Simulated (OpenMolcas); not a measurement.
# A workflow on LiH (SMILES [LiH])

We compute a series of 9 runs (HF/def2-SVP, CASSCF(2,5)/def2-SVP, CASPT2(2,5)/def2-SVP, CASPT2[IPEA 0](2,5)/def2-SVP, SC-NEVPT2(2,5)/def2-SVP, PC-NEVPT2(2,5)/def2-SVP, MC-PDFT[tPBE](2,5)/def2-SVP, MRCI(2,5)/def2-SVP, and more) of LiH. 

The calculation is run with OpenMolcas 26.06.

**What is known from experiment.**

Lithium hydride, LiH, free molecule: measured properties

For the X ¹Σ⁺ ground state, reference works give an equilibrium bond length of 1.596 Å [7], with 1.59535 Å [9] and 1.60 Å [10] as further compiled values. The harmonic wavenumber ω_e is 1405.6 cm⁻¹ [7] or 1405.7 cm⁻¹ [6], and the rotational constant B_e is 7.514 cm⁻¹ [7]. Taken with the bond length, this B_e fits ⁷LiH. A rotational constant given simply as B, 7.51 cm⁻¹ [8], matches B_e and not the slightly smaller constant of the vibrational ground level.

The compiled dipole moments are 5.884 D [11], 5.88 D [10] and −5.882 D [12]. The last follows a convention in which a positive sign would put the negative charge on lithium [12], so its minus sign means Li⁺H⁻.

Three lines of the A ¹Σ⁺ – X ¹Σ⁺ system of ⁷LiH were measured by laser-induced fluorescence in a cold supersonic beam, with lithium supplied by laser ablation [5]. From v″ = 0 to v′ = 3, R(0) lies at 805798.1 GHz and R(1) at 805702.4 GHz; from v″ = 1 to v′ = 6, R(0) lies at 797837.6 GHz [5]. The wavemeter's absolute accuracy was ±0.6 GHz, and the frequencies agree with earlier tabulated ones or, for untabulated lines, with values from Dunham coefficients [5]. Each is a transition between single rovibrational levels, to be compared with a calculated level difference and not with a vertical excitation energy.

The compiled energy for dissociation into gaseous atoms is 56 kcal/mol at 0 K [3], and the bond enthalpy at 298 K is 56.91 ± 0.01 kcal/mol [1]. The zero-point energy, about 2 kcal/mol, has to be added to the 0 K value before it is compared with a calculated well depth. The standard enthalpy of formation of the gas is 139.2 kJ/mol [15], which is consistent with the 298 K bond enthalpy.

The compiled electron affinity is 0.342 ± 0.012 eV [4]. Two further compiled values belong to the deuterated molecule, LiD: a first ionization energy of 7.7 ± 0.1 eV [13], and a quadrupole coupling eqQ at the deuteron of 0.033 ± 0.001 MHz, from molecular beam resonance [14]. The isotope shift of the ionization energy is well below the quoted uncertainty.

One compiled dissociation energy, 2.43 eV, is labelled as a room-temperature value [2]. The label is doubtful, since the figure matches the 0 K energy and falls below the 298 K enthalpy.

Sources

[1] a printed reference work, on ionic radii and diatomic bond strengths tables
[2] a printed reference work, on covalent bonding in s-state diatomic molecules
[3] a printed reference work, on heats of formation and dissociation energies
[4] a printed reference work, on electron affinities of molecules and radicals
[5] "A supersonic beam of cold lithium hydride molecules" (2006, arXiv:physics/0612163)
[6] a printed reference work, on ab initio calculations of small molecule properties
[7] a printed reference work, on spectroscopic constants of diatomic molecules
[8] a printed reference work, on rotational energy levels and spectroscopy of linear molecules
[9] a printed reference work, on spectroscopic constants of diatomic molecules
[10] a printed reference work, on bond lengths and dipole moments of small molecules
[11] a printed reference work, on electric dipole moments of small molecules
[12] a printed reference work, on semiempirical orbital calculations compared with observed diatomic molecules
[13] a printed reference work, on gas-phase ionization energies and ion formation enthalpies
[14] a printed reference work, on hyperfine interactions from molecular beam resonance spectroscopy
[15] a printed reference work, on thermodynamic formation data for lead, lithium, magnesium compounds

The runs below aren't set against these values.

### 1 The molecule

LiH has 2 atoms, charge 0, and is taken as a singlet. SMILES: `[LiH]`. The Li1–H2 distance was set to 2.393 Å, away from the relaxed value.

### 2 A single-point energy at HF/def2-SVP (run 1)

File step1.input:

```
>>> EXPORT MOLCAS_PRINT=2

&GATEWAY
 BasLib
 $CurrDir
 Coord
 2
 angstrom
 Li       0.000000       0.000000      -0.797800
 H        0.000000       0.000000       1.595700
 Basis
 def2-SVP
 Group
 NoSym

&SEWARD

&SCF
 PrOrbitals
 1 1
```

The basis set def2-SVP is read from a file made from the Basis Set Exchange's data (not shown).

Launch:

```
$ export MOLCAS_MEM=1860
$ pymolcas step1.input > step1.log
```

Output:

```text
--- Start Module: gateway ---
[...]
--- Stop Module: gateway /rc=_RC_ALL_IS_WELL_ ---
--- Start Module: seward ---
[...]
      Basis functions           14
--- Stop Module: seward /rc=_RC_ALL_IS_WELL_ ---
--- Start Module: scf ---
[...]
       Convergence after   8 Iterations
[...]
::    Total SCF energy                                 -7.9426712823
[...]
      Total spin, S                                     0.0000000000
[...]
      Total electronic charge=    4.000000
      Total            charge=   -0.000000
[...]
      Dipole Moment (debye):
      Origin of the operator (angstrom)=    0.0000    0.0000   -0.4972
                   X= -3.8638E-16               Y= -1.3855E-17               Z= -7.7784E+00           Total=  7.7784E+00
      Quadrupole Moment (debye*angstrom):
[...]
--- Stop Module: scf /rc=_RC_ALL_IS_WELL_ ---
[...]
```

Wall time 1.6 s (1 thread of Arm Neoverse V1, shared host); peak memory 0.37 GiB.

### 3 The energy at CASSCF(2,5)/def2-SVP (run 2)

File step2.input:

```
* HLi CASSCF
>>> EXPORT MOLCAS_PRINT=2

&gateway
  baslib = $CurrDir
  coord
  2
  angstrom
  Li       0.000000       0.000000      -0.797800
  H        0.000000       0.000000       1.595700
  basis = def2-SVP
  group = NoSym

&seward

&rasscf
  fileorb = $CurrDir/step1.ScfOrb
  spin = 1
  nactel = 2 0 0
  inactive = 1
  ras2 = 5
  orblisting = Nothing
  orbappear = Compact
```

The basis set def2-SVP is read from a file made from the Basis Set Exchange's data (not shown).

Launch:

```
$ export MOLCAS_MEM=1860
$ pymolcas step2.input > step2.log
```

Output:

```text
--- Start Module: gateway ---
[...]
--- Stop Module: gateway /rc=_RC_ALL_IS_WELL_ ---
--- Start Module: seward ---
[...]
      Basis functions           14
--- Stop Module: seward /rc=_RC_ALL_IS_WELL_ ---
--- Start Module: rasscf ---
[...]
      Number of active orbitals                  5
[...]
      Spin quantum number                      0.0
[...]
      Active orbitals                            5
[...]
      Number of CSFs                            15
[...]
      Number of root(s) required                 1
[...]
      Convergence after 18 iterations
[...]
      printout of CI-coefficients larger than  0.05 for root  1
      energy=      -7.973074
      conf/sym  11111     Coeff  Weight
             1  20000  -0.97520 0.95101
             3  02000   0.21650 0.04687
      Natural orbitals and occupation numbers for root  1
      sym 1:   1.902019   0.093742   0.002177   0.001031   0.001031
      ************************************************************************************************************************
      *                                                    Final results                                                     *
[...]
::    RASSCF root number  1 Total energy:     -7.97307423
[...]
      Total electronic charge=    4.000000
      Total            charge=   -0.000000
[...]
      Dipole Moment (debye):
      Origin of the operator (angstrom)=    0.0000    0.0000   -0.4972
                   X=  2.6287E-09               Y=  1.0008E-09               Z= -6.5555E+00           Total=  6.5555E+00
      Quadrupole Moment (debye*angstrom):
[...]
--- Stop Module: rasscf /rc=_RC_ALL_IS_WELL_ ---
[...]
```

It took 1.9 s on 1 thread of Arm Neoverse V1, shared host; peak memory 0.37 GiB.

### 4 A single-point energy at CASPT2(2,5)/def2-SVP (run 3)

File step3.inp:

```
&gateway
  baslib=$CurrDir
  coord
  2
  angstrom
  Li       0.000000       0.000000      -0.797800
  H        0.000000       0.000000       1.595700
  basis=def2-SVP
  group=NoSym

&seward

&rasscf
  fileorb=$CurrDir/step2.RasOrb
  spin=1
  nactel=2 0 0
  inactive=1
  ras2=5
  orblisting=Nothing
  orbappear=Compact

&caspt2
  ipea=0.25
  imaginary=0.1
  frozen=0
```

The basis set def2-SVP is read from a file made from the Basis Set Exchange's data (not shown).

Launch:

```
$ export MOLCAS_MEM=1860
$ pymolcas step3.inp > step3.log
```

Output:

```text
--- Start Module: gateway ---
[...]
--- Stop Module: gateway /rc=_RC_ALL_IS_WELL_ ---
[...]
      Basis functions           14
[...]
--- Start Module: rasscf ---
[...]
      Number of active orbitals                  5
[...]
      Spin quantum number                      0.0
[...]
      Active orbitals                            5
[...]
      Number of CSFs                            15
[...]
      Number of root(s) required                 1
[...]
      Convergence after  4 iterations
[...]
      printout of CI-coefficients larger than  0.05 for root  1
      energy=      -7.973074
      conf/sym  11111     Coeff  Weight
             1  20000  -0.97520 0.95101
             3  02000   0.21650 0.04687
      Natural orbitals and occupation numbers for root  1
      sym 1:   1.902019   0.093741   0.002177   0.001031   0.001031
      ************************************************************************************************************************
      *                                                    Final results                                                     *
[...]
::    RASSCF root number  1 Total energy:     -7.97307423
[...]
      Total electronic charge=    4.000000
      Total            charge=   -0.000000
[...]
      Dipole Moment (debye):
      Origin of the operator (angstrom)=    0.0000    0.0000   -0.4972
                   X=  1.2160E-09               Y=  4.6408E-10               Z= -6.5556E+00           Total=  6.5556E+00
      Quadrupole Moment (debye*angstrom):
[...]
--- Stop Module: rasscf /rc=_RC_ALL_IS_WELL_ ---
--- Start Module: caspt2 ---
[...]
 ###    WARNING: User changed nr of frozen orbitals.                         ###
 ###############################################################################
[...]
      E2 (Variational):          -0.0028882641
      Total energy:              -7.9759624948
[...]
      Reference weight:           0.99914
[...]
::    CASPT2 Root  1     Total energy:     -7.97596249
[...]
--- Stop Module: caspt2 /rc=_RC_ALL_IS_WELL_ ---
[...]
```

It took 1.7 s on 1 thread of Arm Neoverse V1, shared host; peak memory 0.37 GiB.

Runs 4 to 8 aren't shown in full; the table further down has their settings and results.

### 5 A single-point energy at MRACPF(2,5)/def2-SVP (run 9)

File step9.inp:

```
&GATEWAY
 BasLib = $CurrDir
 Coord
 2
 angstrom
 Li       0.000000       0.000000      -0.797800
 H        0.000000       0.000000       1.595700
 Basis = def2-SVP
 Group = NoSym

&SEWARD

&RASSCF
 FileOrb = $CurrDir/step2.RasOrb
 Spin = 1
 Nactel = 2 0 0
 Inactive = 1
 Ras2 = 5
 OrbListing = Nothing
 OrbAppear = Compact

&MOTRA
 LumOrb
 Frozen = 0

&GUGA
 Electrons = 4
 Spin = 1
 Inactive = 1
 Active = 5
 CIAll = 1

&MRCI
 ACPF
```

The basis set def2-SVP is read from a file made from the Basis Set Exchange's data (not shown).

Launch:

```
$ export MOLCAS_MEM=1860
$ pymolcas step9.inp > step9.log
```

Output:

```text
--- Start Module: gateway ---
[...]
--- Stop Module: gateway /rc=_RC_ALL_IS_WELL_ ---
[...]
      Basis functions           14
[...]
      Number of active orbitals                  5
[...]
      Spin quantum number                      0.0
[...]
      Active orbitals                            5
[...]
      Number of CSFs                            15
[...]
      Number of root(s) required                 1
[...]
      Convergence after  4 iterations
[...]
      printout of CI-coefficients larger than  0.05 for root  1
      energy=      -7.973074
      conf/sym  11111     Coeff  Weight
             1  20000  -0.97520 0.95101
             3  02000   0.21650 0.04687
      Natural orbitals and occupation numbers for root  1
      sym 1:   1.902019   0.093741   0.002177   0.001031   0.001031
      ************************************************************************************************************************
      *                                                    Final results                                                     *
[...]
::    RASSCF root number  1 Total energy:     -7.97307423
[...]
      Dipole Moment (debye):
      Origin of the operator (angstrom)=    0.0000    0.0000   -0.4972
                   X=  1.2160E-09               Y=  4.6408E-10               Z= -6.5556E+00           Total=  6.5556E+00
      Quadrupole Moment (debye*angstrom):
[...]
      *** WARNING: Default frozen orbitals is overwritten by user input.
      *** Default values:   1
[...]
--- Start Module: guga ---
[...]
--- Stop Module: guga /rc=_RC_ALL_IS_WELL_ ---
--- Start Module: mrci ---
[...]
       USE THE DEFAULT ACPF G-VALUE GFAC=  0.50000000000000000
[...]
    MR ACPF CALCULATION.
[...]
            REFERENCE CI ENERGY:    -7.97307423
[...]
        ACPF CORRELATION ENERGY:    -0.00324502
                    ACPF ENERGY:    -7.97631925
[...]
      Total electronic charge=    4.000000
      Total            charge=   -0.000000
[...]
  ACPF State   1     Total energy:     -7.97631925
[...]
--- Stop Module: mrci /rc=_RC_ALL_IS_WELL_ ---
[...]
```

It took 1.8 s on 1 thread of Arm Neoverse V1, shared host; peak memory 0.37 GiB.

### 6 All runs side by side

```
run                         level   active rule  inactive  energy (Eh)  dipole moment (D) of the reference  wall time
  1                   HF/def2-SVP             –         –    -7.942671                                7.78      1.6 s
  2          CASSCF(2,5)/def2-SVP  full valence         1    -7.973074                                6.56      1.9 s
  3          CASPT2(2,5)/def2-SVP  full valence         1    -7.975962                                6.56      1.7 s
  4  CASPT2[IPEA 0](2,5)/def2-SVP  full valence         1    -7.975990                                6.56      1.7 s
  5       SC-NEVPT2(2,5)/def2-SVP  full valence         1    -7.975747                                6.56      1.7 s
  6       PC-NEVPT2(2,5)/def2-SVP  full valence         1    -7.975748                                6.56      1.7 s
  7   MC-PDFT[tPBE](2,5)/def2-SVP  full valence         1    -8.012581                                6.56      1.8 s
  8            MRCI(2,5)/def2-SVP  full valence         1    -7.976317                                6.56      1.8 s
  9          MRACPF(2,5)/def2-SVP  full valence         1    -7.976319                                6.56      1.8 s
```

### 7 Results

```
                                                   quantity        value
                  run 9, MRACPF(2,5)/def2-SVP: total energy  -7.97632 Eh
run 9, MRACPF(2,5)/def2-SVP: dipole moment (CASSCF density)       6.56 D
```

Below the HF energy at the same shape and in the same basis (def2-SVP): CASSCF(2,5) -30.4 mEh; CASPT2(2,5) -33.3 mEh; CASPT2[IPEA 0](2,5) -33.3 mEh; SC-NEVPT2(2,5) -33.1 mEh; PC-NEVPT2(2,5) -33.1 mEh; MRCI(2,5) -33.6 mEh. Active-space methods hold only the correlation inside their space unless a perturbation or CI step follows. All runs together took 16 s, the longest 1.9 s.
